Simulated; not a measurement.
# HS radical: geometry at several levels

The task, for HS radical: geometry at several levels. Spin multiplicity 2.

Method: the levels named in each step.

## Step 1: The structure to begin with

Bond lengths: S1–H2 1.331 Å.

Structure file:

```xyz
2

S     0.0000    0.0000    0.0000
H     0.0000    0.0000    1.3306
```

## Step 2: A rough first relaxation, PBE-D4/def2-SVP

input.yaml reads:

```yaml
crystal:
  periodic: [false, false, false]
  atoms:
    - { symbol: S, position_ang: [0.0, 0.0, 0.0] }
    - { symbol: H, position_ang: [0.0, 0.0, 1.33057] }
magnetization:
  spin_polarized: true
  initial_magnetization: 1
basis:
  gaussian: { orbitals: def2-SVP }
hamiltonian:
  xc: pbe
  dispersion: d4
relax:
  f_tol: 0.03
  max_steps: 200
```

Command:

```bash
dft run input.yaml --threads 2 --pin off --max-ram 5120MiB --backend cpu --events-out ev --progress --plain --runs-dir out
```

Further steps of the session: Relaxation, PBE0-D4/def2-TZVPP; Relaxation, CCSD(T)/cc-pV(T+d)Z; Relaxation, CCSD(T)/cc-pwCVTZ, all electrons; Relaxation, CCSD(T)/cc-pwCVQZ, all electrons.

**Question.** What will these runs give? Wanted: S1–H2 at CCSD(T)/cc-pwCVQZ, all electrons.

**Answer**, as computed:

```
                                 quantity    value
S1–H2 at CCSD(T)/cc-pwCVQZ, all electrons  1.339 Å
```

In words: The S–H distance spreads over 0.006 Å, from CCSD(T)/cc-pwCVQZ, all electrons (shortest) to PBE0-D4/def2-TZVPP. Against the measured dipole moment of HS, 0.758 D (Liu, Meijer, Perez-Rios, Phys. Chem. Chem. Phys. 22 (2020) 24191), the calculated 0.81 D is off by +6.4 %. That is CCSD(T)/cc-pwCVQZ, all electrons.

**Sources of the measured values.**

HS is a diatomic radical with a single S–H σ bond and an unpaired electron in a π orbital that is essentially a sulfur 3p lone-pair orbital. All values here are taken from reference works.

The ground-state bond length is 1.341 Å [9], in line with the usual equilibrium distance. The harmonic frequency of the same state is 2697.0 cm⁻¹ [9]; this is an older value, and later measurements run from about the same figure to some 15 cm⁻¹ above it. The bond dissociation energy D₀ is given as 3.53 eV [8], which is low against the usual value of about 3.6 eV. As a D₀, it is smaller than the well depth of a calculated potential curve by the zero-point energy, about 0.17 eV.

The bond is only weakly polar, with a dipole moment of 0.758 D [7].

Removing an electron from the π shell takes 10.4219 ± 0.0004 eV [4]. Adding one fills that shell and gives closed-shell HS⁻; the electron affinity is listed as 2.319 ± 0.01 eV [5] and as 2.314 eV [6], a difference that lies within the uncertainty of the first.

For the gas-phase enthalpy of formation, the values are 143.0 ± 0.8 kJ/mol at 298 K [3], 138.5 ± 8 kJ/mol at 298 K [2] and 145 ± 20 kJ/mol [1]. They span 6.5 kJ/mol and agree within their uncertainties, the first being much the most tightly bounded.

Sources

[1] a printed reference work, on thermochemical and electrochemical data tables
[2] a printed reference work, on heats of formation of free radicals
[3] a printed reference work, on enthalpies of formation of free radicals
[4] a printed reference work, on ionisation energies of gas-phase atoms and small molecules
[5] a printed reference work, on electron affinities from negative-ion charge transfer reactions
[6] a printed reference work, on electron affinities and ionization of atoms and molecules
[7] a printed reference work, on electric dipole moments of small molecules
[8] a printed reference work, on spectroscopic constants of diatomic molecules
[9] a printed reference work, on ab initio calculations of small molecule properties

From Liu, Meijer, Perez-Rios, Phys. Chem. Chem. Phys. 22 (2020) 24191, for the gas of HS: dipole moment 0.758 D.

Timing: 3 of the runs behind this (inputs of 2 atoms) needed 19 s to 6.7 min of wall time each, on 2 threads of Intel Xeon at 2.5 GHz (Skylake/Cascade Lake). For example: CCSD(T)/cc-pV(T+d)Z relaxation, 19 s. The hosts were shared, and the program was a development build.
